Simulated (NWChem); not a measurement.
**CH3F (fluoromethane) at 5 levels**

We compute a comparison of 5 runs (revPBE/def2-TZVPP, B3LYP/def2-TZVPP, PBE/def2-TZVPP, TPSS/def2-TZVPP, r2SCAN/def2-TZVPP) of CH3F (fluoromethane). 

The calculation is run with NWChem 7.3.0.

**Experimental background.**

The species is fluoromethane, a symmetric top of C₃ᵥ symmetry, and most of the values are compiled ones from reference works. The compiled geometry has a C–F bond of 1.383 Å, a C–H bond of 1.100 Å and an H–C–H angle of 110.6° [6]; a rounded C–F length of 139 pm is also tabulated [10]. Hard X-ray diffraction on the fluid near and above its critical point gave a C–F distance of 1.416 ± 0.008 Å, independent of density [9]. This distance, called an equilibrium one in the source, comes from a Debye-equation fit with a separate displacement parameter [9]. It exceeds the compiled 1.383 Å by 0.033 Å, about four times its stated uncertainty, and is unusually long for this molecule, so it is a poor reference for the free-molecule geometry. The rotational constant B, perpendicular to the symmetry axis, is 25536.12 MHz [8]. An older microwave value of 0.851204 cm⁻¹ [7] is about 0.07% lower on conversion; the former is preferred because it matches the well-established ground-state constant.

The C–F stretch ν₃ of the isolated monomer lies at 1048.6 cm⁻¹ in the infrared [13]. An older compiled value puts the CH₃ deformation ν₂ at 1468 cm⁻¹ [14], but this figure is closer to the degenerate deformation ν₅, which lies slightly above ν₂, so the assignment is doubtful. The electric dipole moment is given as 6.19 × 10⁻³⁰ C m [1], 1.85 D [2] and 1.858 D [3], which agree to within 0.01 D. The mean static polarisability, from the dielectric constant, is 3.30 × 10⁻⁴⁰ C² m² J⁻¹ [1].

Photoelectron spectroscopy gives an adiabatic ionisation energy of 12.54 eV and a vertical one of 13.05 eV for the 2e orbital [4]; another compilation has 12.47 eV for the first ionisation energy [5]. The vertical value is the one to set beside a calculation at the fixed geometry of the neutral molecule. Core-level binding energies from X-ray photoelectron spectroscopy are 293.6 ± 0.2 eV for C 1s and 692.4 ± 0.2 eV for F 1s [11]. The proton affinity is 598.9 kJ/mol [12], and the C–F bond strength, for dissociation into CH₃ and F, is 460 kJ/mol [10]. Relative to a static calculation, anharmonicity lowers the C–F stretch by roughly 20–30 cm⁻¹, zero-point energy lowers the bond strength by roughly 25 kJ/mol, and the dielectric polarisability includes a positive vibrational part beyond the electronic one.

The compiled ¹H NMR shifts of the methyl protons are 4.26 ppm [18], 4.3 ppm [17] and 4.5 ppm [16], and the geminal ²J(H–H) coupling is −9.6 Hz [15]; these are suited only to coarse comparison.

Sources

[1] a printed reference work, on molecular polarisabilities and hyperpolarisabilities of small molecules
[2] a printed reference work, on gas-phase electric dipole moments of small molecules
[3] a printed reference work, on permittivity and dipole moments of gases
[4] a printed reference work, on ionization energies of small gas-phase molecules
[5] a printed reference work, on gas-phase proton affinities and ionisation energies
[6] a printed reference work, on calculated and experimental geometries of small molecules
[7] a printed reference work, on microwave rotational spectroscopy of symmetric top molecules
[8] a printed reference work, on rotational energy levels of symmetric rotor molecules
[9] "The structure of fluid trifluoromethane and methylfluoride" (2000, arXiv:cond-mat/0006157)
[10] a printed reference work, on naming, properties and preparation of alkyl halides
[11] a printed reference work, on core-level binding energies of small gas molecules
[12] a printed reference work, on gas-phase proton affinities of small molecules
[13] a printed reference work, on infrared predissociation spectroscopy of size-selected molecular clusters
[14] a printed reference work, on photoelectron spectra of fluoromethanes and halogenated ethane
[15] a printed reference work, on geminal proton coupling constants in NMR spectroscopy
[16] a printed reference work, on proton NMR chemical shifts of organic groups
[17] a printed reference work, on proton NMR shifts, units and azeotrope tables
[18] a printed reference work, on proton NMR chemical shifts and substituent effects

The runs below aren't set against these values.

## Step 1: The system as given

The species is CH3F (5 atoms), meant as a singlet with charge 0. SMILES: `CF`. Geometry: relaxed at PBE0-D4/def2-TZVP.

Bond lengths: C1–F2 1.376 Å, C1–H3 1.092 Å, C1–H4 1.092 Å, C1–H5 1.092 Å. Angles: F2–C1–H3 109.1°, F2–C1–H4 109.1°, F2–C1–H5 109.1°, H3–C1–H4 109.9°, H3–C1–H5 109.9°, H4–C1–H5 109.9°.

## Step 2: Energy and gradient at revPBE/def2-TZVPP (run 1)

Input file a.xyz:

```xyz
5
CH3F
C     -0.050700     0.032900     0.007800
F      1.094100    -0.710500    -0.168600
H     -0.918700    -0.626900    -0.058000
H     -0.104800     0.796000    -0.772000
H     -0.019800     0.508500     0.990700
```

Input file a.nw:

```
start a
title "CH3F"
memory 2200 mb

geometry noautosym nocenter noautoz
  load a.xyz
end

basis "ao basis" spherical bse
  * library def2-TZVPP
end

dft
  xc revpbe cpbe96
  grid fine
  convergence energy 1e-08
  maxiter 100
  mulliken
  print low
end

task dft gradient
```

Launch:

```console
$ nwchem a.nw > a.out
```

The log of the run:

```text
[...]
 d= 0,ls=0.0,diis     1   -139.7094301235 -1.77D+02  7.61D-03  5.94D-01     2.9
[...]
 d= 0,ls=0.0,diis    10   -139.7561324975 -2.72D-11  2.11D-08  1.58D-11    23.6
         Total DFT energy =     -139.756132497471
      One electron energy =     -266.604666309842
           Coulomb energy =      106.358011951787
    Exchange-Corr. energy =      -16.960730907711
 Nuclear repulsion energy =       37.451252768295
[...]
      Total Density - Mulliken Population Analysis
     ---------------------------------------------
    Atom       Charge   Shell Charges
 -----------   ------   -------------------------------------------------------
    1 C    6     6.01   0.86  1.11  0.54  0.56  0.08  1.29  1.21  0.24  0.03  0.08  0.01
    2 F    9     9.22   0.77  1.19  0.62  0.98  0.35  2.28  2.10  0.92  0.00  0.01  0.00
    3 H    1     0.92   0.28  0.47  0.14  0.01  0.03  0.00
    4 H    1     0.92   0.28  0.47  0.14  0.01  0.03  0.00
    5 H    1     0.92   0.28  0.47  0.14  0.01  0.03  0.00
[...]
                         DFT ENERGY GRADIENTS
    atom               coordinates                        gradient
                 x          y          z           x          y          z
   1 C      -0.095809   0.062172   0.014740    0.007466  -0.004919  -0.001141
   2 F       2.067549  -1.342650  -0.318608   -0.014205   0.009224   0.002192
   3 H      -1.736091  -1.184669  -0.109604    0.005084   0.002778   0.000205
   4 H      -0.198043   1.504222  -1.458868    0.001033  -0.004242   0.003709
   5 H      -0.037417   0.960926   1.872152    0.000623  -0.002842  -0.004965
 Task  times  cpu:       35.3s     wall:       35.3s
 Total times  cpu:       35.4s     wall:       35.4s
```

Wall time 36 s (1 thread of Intel Xeon Platinum 8259CL at 2.50GHz (Skylake/Cascade Lake), shared host); peak memory 0.13 GiB.

## Step 3: Energy and forces at B3LYP/def2-TZVPP (run 2)

Input file mol.nw:

```
start mol
title "CH3F"
memory total 2200 mb

geometry units angstroms noautosym nocenter noautoz
  C    -0.050700    0.032900    0.007800
  F     1.094100   -0.710500   -0.168600
  H    -0.918700   -0.626900   -0.058000
  H    -0.104800    0.796000   -0.772000
  H    -0.019800    0.508500    0.990700
end

basis spherical bse
  C library def2-TZVPP
  F library def2-TZVPP
  H library def2-TZVPP
end

dft
  xc b3lyp
  mult 1
  grid fine
  convergence energy 1e-08
  iterations 100
  mulliken
end

task dft gradient
```

Launch:

```console
$ nwchem mol.nw > mol.out
```

The log of the run:

```text
[...]
          Wavefunction type:  closed shell.
          No. of atoms     :     5
          No. of electrons :    18
[...]
          Charge           :     0
          Spin multiplicity:     1
[...]
          AO basis - number of functions:   104
[...]
              XC Information
              --------------
                         B3LYP Method XC Potential
                     Hartree-Fock (Exact) Exchange  0.200
                        Slater Exchange Functional  0.800 local
                    Becke 1988 Exchange Functional  0.720 non-local
              Lee-Yang-Parr Correlation Functional  0.810
                  VWN I RPA Correlation Functional  0.190 local
[...]
 d= 0,ls=0.0,diis     1   -139.7648440158 -1.77D+02  5.73D-03  5.13D-01     2.4
[...]
 d= 0,ls=0.0,diis     8   -139.8081265592  1.08D-09  4.75D-07  2.68D-08    16.5
         Total DFT energy =     -139.808126559207
      One electron energy =     -266.673310952054
           Coulomb energy =      106.432122011673
    Exchange-Corr. energy =      -17.018190387121
 Nuclear repulsion energy =       37.451252768295
[...]
  wavefunction    = closed shell
                         DFT ENERGY GRADIENTS
    atom               coordinates                        gradient
                 x          y          z           x          y          z
   1 C      -0.095809   0.062172   0.014740    0.007051  -0.004650  -0.001077
   2 F       2.067549  -1.342650  -0.318608   -0.006524   0.004237   0.001009
   3 H      -1.736091  -1.184669  -0.109604   -0.000742  -0.000731  -0.000087
   4 H      -0.198043   1.504222  -1.458868    0.000059   0.000729  -0.000838
   5 H      -0.037417   0.960926   1.872152    0.000156   0.000415   0.000993
[...]
```

Wall time 25 s (1 thread of Intel Xeon Platinum 8259CL at 2.50GHz (Skylake/Cascade Lake), shared host); peak memory 0.13 GiB.

Run 3 isn't shown in full; the table further down has it.

## Step 4: Energy and gradient at TPSS/def2-TZVPP (run 4)

Input file run.xyz:

```xyz
5
CH3F
C     -0.050700     0.032900     0.007800
F      1.094100    -0.710500    -0.168600
H     -0.918700    -0.626900    -0.058000
H     -0.104800     0.796000    -0.772000
H     -0.019800     0.508500     0.990700
```

Input file run.py:

```python
from ase.io import read
from ase.calculators.nwchem import NWChem

system = read('run.xyz')

calc = NWChem(
    label='run',
    theory='dft',
    memory='2200 mb',
    basis='def2-TZVPP',
    basispar='spherical bse',
    dft={'xc': 'xtpss03 ctpss03', 'mult': '1', 'grid': 'fine', 'convergence': 'energy 1e-08', 'iterations': '100', 'mulliken': None},
)
system.calc = calc

forces = system.get_forces()
print("Total energy (eV):", round(system.get_potential_energy(), 6))
print("forces (eV/A):")
for s, f in zip(system.symbols, forces):
    print(f"{s:2s} {f[0]:10.5f} {f[1]:10.5f} {f[2]:10.5f}")
print("dipole (e A):", system.get_dipole_moment().round(4))
```

Launch:

```console
$ export ASE_NWCHEM_COMMAND="nwchem PREFIX.nwi > PREFIX.nwo"
$ python run.py
```

The log of the run:

```text
Total energy (eV): -3804.649153
forces (eV/A):
C    -0.53695    0.35229    0.08228
F     0.59372   -0.38556   -0.09169
H    -0.06932   -0.06294   -0.00674
H     0.00283    0.06006   -0.06757
H     0.00972    0.03615    0.08372
dipole (e A): [-0.2958  0.1921  0.0456]
```

The calculator wrote run.nwi:

```
title "run"

permanent_dir run

scratch_dir run

start run

geometry units angstrom nocenter noautosym noautoz
  C  -5.0700000000000002e-02 3.2899999999999999e-02 7.7999999999999996e-03
  F  1.0941000000000001e+00 -7.1050000000000002e-01 -1.6860000000000000e-01
  H  -9.1869999999999996e-01 -6.2690000000000001e-01 -5.8000000000000003e-02
  H  -1.0480000000000000e-01 7.9600000000000004e-01 -7.7200000000000002e-01
  H  -1.9800000000000002e-02 5.0849999999999995e-01 9.9070000000000003e-01
end

memory 2200 mb

basis spherical bse noprint
   * library def2-TZVPP
end

dft
  xc xtpss03 ctpss03
  mult 1
  grid fine
  convergence energy 1e-08
  iterations 100
  mulliken
end

task dft gradient
```

run.nwo:

```text
Northwest Computational Chemistry Package (NWChem) 7.3.0
             --------------------------------------------------------

           Job information
           ---------------

    nwchem branch   = 7.3.0
    use scalapack   = T
    input           = run.nwi
    prefix          = run.
    data base       = run/run.db
    status          = startup
    nproc           =        1

           Memory information
           ------------------

[... 5 lines left out ...]
    hardfail = no
[... 97 lines left out ...]
  convergence criterion.
[... 38 lines left out ...]
          Spatial weights used:  Erf1
[... 32 lines left out ...]
 1-e energy   =    -264.971493
[... 41 lines left out ...]
           Coulomb energy =      106.416983803181
[... 801 lines left out ...]
          Convergence on density requested:  1.00D-05
[... 24 lines left out ...]
          total energy or number of iterations.
[... 36 lines left out ...]
                 ----------------------------------------
                 |  Time  |  1-e(secs)   |  2-e(secs)   |
                 ----------------------------------------
                 |  CPU   |       0.02   |       8.22   |
                 ----------------------------------------
                 |  WALL  |       0.02   |       8.22   |
                 ----------------------------------------

 Task  times  cpu:       33.4s     wall:       33.4s
 Total times  cpu:       33.5s     wall:       33.5s
```

It took 35 s on 1 thread of Intel Xeon Platinum 8259CL at 2.50GHz (Skylake/Cascade Lake), shared host; peak memory 0.12 GiB.

## Step 5: Energy and forces at r2SCAN/def2-TZVPP (run 5)

Input file mymol.nw:

```
start mymol
memory stack 880 mb heap 220 mb global 1100 mb

geometry noautosym nocenter noautoz
C     -0.050700     0.032900     0.007800
F      1.094100    -0.710500    -0.168600
H     -0.918700    -0.626900    -0.058000
H     -0.104800     0.796000    -0.772000
H     -0.019800     0.508500     0.990700
end

basis spherical bse
C library def2-TZVPP
F library def2-TZVPP
H library def2-TZVPP
end

dft
xc r2scan
grid fine
convergence energy 1e-08
iterations 100
mulliken
print medium
end

task dft gradient
```

Launch:

```console
$ nwchem mymol.nw > mymol.out
```

The log of the run:

```text
[...]
          Wavefunction type:  closed shell.
          No. of atoms     :     5
          No. of electrons :    18
[...]
          Charge           :     0
          Spin multiplicity:     1
[...]
          AO basis - number of functions:   104
[...]
              XC Information
              --------------
                      r^2SCAN Method XC Functional
               r^2SCAN metaGGA Exchange Functional  1.000
                     r^2SCAN Correlation Potential  1.000
[...]
 d= 0,ls=0.0,diis     1   -139.6926286092 -1.77D+02  6.27D-03  4.49D-01     2.8
[...]
 d= 0,ls=0.0,diis     8   -139.7321141685  4.45D-09  9.13D-07  9.35D-08    21.8
         Total DFT energy =     -139.732114168550
      One electron energy =     -266.676279176714
           Coulomb energy =      106.438167159525
    Exchange-Corr. energy =      -16.945254919656
 Nuclear repulsion energy =       37.451252768295
[...]
  wavefunction    = closed shell
                         DFT ENERGY GRADIENTS
    atom               coordinates                        gradient
                 x          y          z           x          y          z
   1 C      -0.095809   0.062172   0.014740    0.005406  -0.003582  -0.000823
   2 F       2.067549  -1.342650  -0.318608   -0.005316   0.003454   0.000821
   3 H      -1.736091  -1.184669  -0.109604   -0.000126  -0.000125  -0.000018
   4 H      -0.198043   1.504222  -1.458868    0.000005   0.000165  -0.000181
   5 H      -0.037417   0.960926   1.872152    0.000031   0.000088   0.000201
[...]
```

Run time: 32 s. Hardware: 1 thread of Intel Xeon Platinum 8259CL at 2.50GHz (Skylake/Cascade Lake), shared host; peak memory 0.12 GiB.

## Step 6: Overview of the runs

```csv
run,level,energy (Eh),largest force (eV/Å),wall time
1,revPBE/def2-TZVPP,-139.756132,0.878,36 s
2,B3LYP/def2-TZVPP,-139.808127,0.438,25 s
3,PBE/def2-TZVPP,-139.647569,0.665,33 s
4,TPSS/def2-TZVPP,-139.818279,0.714,35 s
5,r2SCAN/def2-TZVPP,-139.732114,0.336,32 s
```

## Step 7: Outcome

| quantity | value |
| --- | --- |
| run 5: total energy | -139.73211 Eh |
| run 5: dipole moment | 1.73 D |
| run 5: HOMO energy | -8.37 eV |
| run 5: LUMO energy | 1.62 eV |
| run 5: HOMO–LUMO gap | 9.98 eV |
| run 5: largest force on an atom | 0.336 eV/Å |

Over runs 2, 3, 4, 5 the dipole moment (its size) runs from 1.67 D (PBE/def2-TZVPP) to 1.80 D (B3LYP/def2-TZVPP). Over runs 2, 4, 5 the HOMO–LUMO gap runs from 9.22 eV (TPSS/def2-TZVPP) to 10.85 eV (B3LYP/def2-TZVPP). Totals of different functionals can't be ranked against each other. All runs together took 2.7 min, the longest 36 s.
